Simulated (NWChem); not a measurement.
# B3LYP/pcseg-3 run of BH (SMILES [BH])

Aim: the vertical ionisation energy of BH at B3LYP/pcseg-3, from 2 runs. 

The calculation is run with NWChem 7.3.0.

4 further runs of the same task are left out: 4 set aside as unsound or not needed.

**Experimental background.**

The sharpest test is rotational. For ¹¹BH in its ground state, X¹Σ⁺ (v=0), the J=1–0 transition lies at 708309.211 MHz with hyperfine structure removed, uncertain by 9 kHz [5]. It was measured by millimetre-wave spectroscopy with fluorescence detection, in a supersonic beam made by photodissociating diborane in argon [5]. The frequency is close to 2B₀, not B₀ itself.

The same work gives ground-state ¹¹B constants: a quadrupole coupling eq₀Q of −6.43 ± 0.05 MHz and a nuclear spin-rotation constant of 0.410 ± 0.005 MHz [5]. Both test a calculation to about 1%.

Constants for the excited A¹Π (v=0) state come from fitting six components to the optical R(0) line [5] and are much coarser. The ¹¹B quadrupole couplings are eq₀Q = 30 ± 6 MHz and eq₂Q = −27 ± 6 MHz [5], good only for a rough comparison, and the sign and size of eq₂Q depend on the convention used to define it. The nuclear spin–electron orbital constants are 108 ± 11 MHz for ¹¹B and 36 ± 5 MHz for ¹H [5].

Reference works give a bond length of 1.232 Å [4] or 1.233 Å [6], and a harmonic frequency ωₑ of 2366.9 cm⁻¹ [4]. The latter compares directly with a computed harmonic frequency, not with an observed fundamental.

The compiled thermochemistry is looser. The standard enthalpy of formation of the gas is given as 443 ± 8 kJ/mol [1]; an older figure is 449.61 kJ/mol at 298 K [2, 3], with 446.4 kJ/mol at 0 K [3]. The older 298 K figure falls within the uncertainty of the first, so these values cannot separate methods that differ by a few kJ/mol.

The compiled bond enthalpy at 298 K is 79 ± 1 kcal/mol [7], and the atomization energy is 79.1 kcal/mol [8]. Both are old and appear low, since later work gives about 82 kcal/mol.

Zero-point motion, absent from a static calculation, lowers the dissociation energy by roughly 3 kcal/mol and the rotational frequency by roughly 2%.

Sources

[1] a printed reference work, on thermochemical and electrochemical data tables
[2] a printed reference work, on thermochemical data of aluminium and boron compounds
[3] a printed reference work, on gas-phase heats of formation of small molecules
[4] a printed reference work, on ab initio calculations of small molecule properties
[5] "Vibrational branching ratios and hyperfine structure of $^{11}$BH and its suitability for laser cooling" (2014, arXiv:1404.6174)
[6] a printed reference work, on bond force constants and lengths of diatomic molecules
[7] a printed reference work, on ionic radii and diatomic bond strengths tables
[8] a printed reference work, on bond energies and atomization of binary compounds

This is context; the session makes no direct comparison.

## Step 1: Starting point

BH has 2 atoms, charge 0, and is taken as a singlet. As SMILES, `[BH]`. The bond length is the measured one.

Bond lengths: B1–H2 1.232 Å.

## Step 2: A single-point energy at B3LYP/pcseg-3

Contents of bh.nw:

```
START bh
memory total 2200 mb
GEOMETRY units au noautosym nocenter noautoz
  B   0.00000000  0.00000000  0.00000000
  H   0.00000000  0.00000000  2.32889848
END
BASIS spherical bse
  * library pcseg-3
END
DFT
  xc b3lyp
  grid fine
  convergence energy 1e-08
  maxiter 100
  mulliken
  noprint "final vectors analysis"
END
TASK dft energy
```

Started as:

```bash
$ nwchem bh.nw > bh.out
```

Standard output:

```text
[...]
          Wavefunction type:  closed shell.
          No. of atoms     :     2
          No. of electrons :     6
[...]
          Charge           :     0
          Spin multiplicity:     1
[...]
          AO basis - number of functions:    93
[...]
              XC Information
              --------------
                         B3LYP Method XC Potential
                     Hartree-Fock (Exact) Exchange  0.200
                        Slater Exchange Functional  0.800 local
                    Becke 1988 Exchange Functional  0.720 non-local
              Lee-Yang-Parr Correlation Functional  0.810
                  VWN I RPA Correlation Functional  0.190 local
[...]
 d= 0,ls=0.0,diis     1    -25.2848801646 -2.74D+01  6.39D-03  1.00D-01     0.9
[...]
 d= 0,ls=0.0,diis     7    -25.3016226155 -3.61D-10  7.94D-08  1.85D-12     5.3
         Total DFT energy =      -25.301622615550
      One electron energy =      -37.242586154783
           Coulomb energy =       14.089309566621
    Exchange-Corr. energy =       -4.295283750495
 Nuclear repulsion energy =        2.146937723108
[...]
      Total Density - Mulliken Population Analysis
     ---------------------------------------------
    Atom       Charge   Shell Charges
 -----------   ------   -------------------------------------------------------
    1 B    5     4.97   1.07  0.91  0.52  0.97  0.41  0.52  0.38  0.15  0.02  0.00  0.00  0.02  0.01  0.00  0.00  0.00
    2 H    1     1.03   0.32  0.40  0.29 -0.00  0.00  0.00  0.01  0.00  0.00 -0.00  0.00
[...]
```

Run time: 6 s. Hardware: 1 thread of Intel Xeon 6975P-C (Granite Rapids), shared host; peak memory 0.12 GiB.

## Step 3: The doublet cation at the same level

Contents of mol.nw:

```
echo
start mol
title "BH"
memory stack 880 mb heap 220 mb global 1100 mb
charge 1

geometry units angstrom noautosym nocenter noautoz
   B        0.000000       0.000000       0.000000
   H        0.000000       0.000000       1.232400
end

basis spherical bse
   * library pcseg-3
end

dft
   xc b3lyp
   mult 2
   grid fine
   convergence energy 1e-08
   maxiter 100
   mulliken
   print low
end

task dft energy
```

Started as:

```bash
$ nwchem mol.nw > mol.out
```

Standard output:

```text
[...]
 d= 0,ls=0.0,diis     1    -24.9247058886 -2.71D+01  2.29D-03  7.22D-02     1.1
[...]
 d= 0,ls=0.0,diis     8    -24.9449338720 -2.68D-10  2.38D-08  4.43D-12     6.8
[...]
         Total DFT energy =      -24.944933872036
      One electron energy =      -34.973654502732
           Coulomb energy =       11.911307747740
    Exchange-Corr. energy =       -4.029524998412
 Nuclear repulsion energy =        2.146937881368
[...]
      Total Density - Mulliken Population Analysis
     ---------------------------------------------
    Atom       Charge   Shell Charges
 -----------   ------   -------------------------------------------------------
    1 B    5     4.20   1.06  0.91  0.55  0.85  0.08  0.44  0.26  0.04  0.00  0.00  0.00  0.00  0.00  0.00  0.00  0.00
    2 H    1     0.80   0.27  0.37  0.14  0.00  0.00  0.00  0.01 -0.00  0.00  0.00  0.00
[...]
      <S2> =      0.7525 (Exact =     0.7500)
[...]
```

Run time: 7.5 s. Hardware: 1 thread of Intel Xeon 6975P-C (Granite Rapids), shared host; peak memory 0.12 GiB.

## Step 4: Summary of results

Level: B3LYP/pcseg-3.

```
                                          quantity         value
                          singlet BH: total energy  -25.30162 Eh
                         singlet BH: dipole moment        1.57 D
                      doublet cation: total energy  -24.94493 Eh
                              doublet cation: ⟨S²⟩         0.752
vertical ionisation energy (to the doublet cation)      9.706 eV
```

In words: Removing an electron at fixed nuclei costs 9.71 eV (224 kcal/mol).
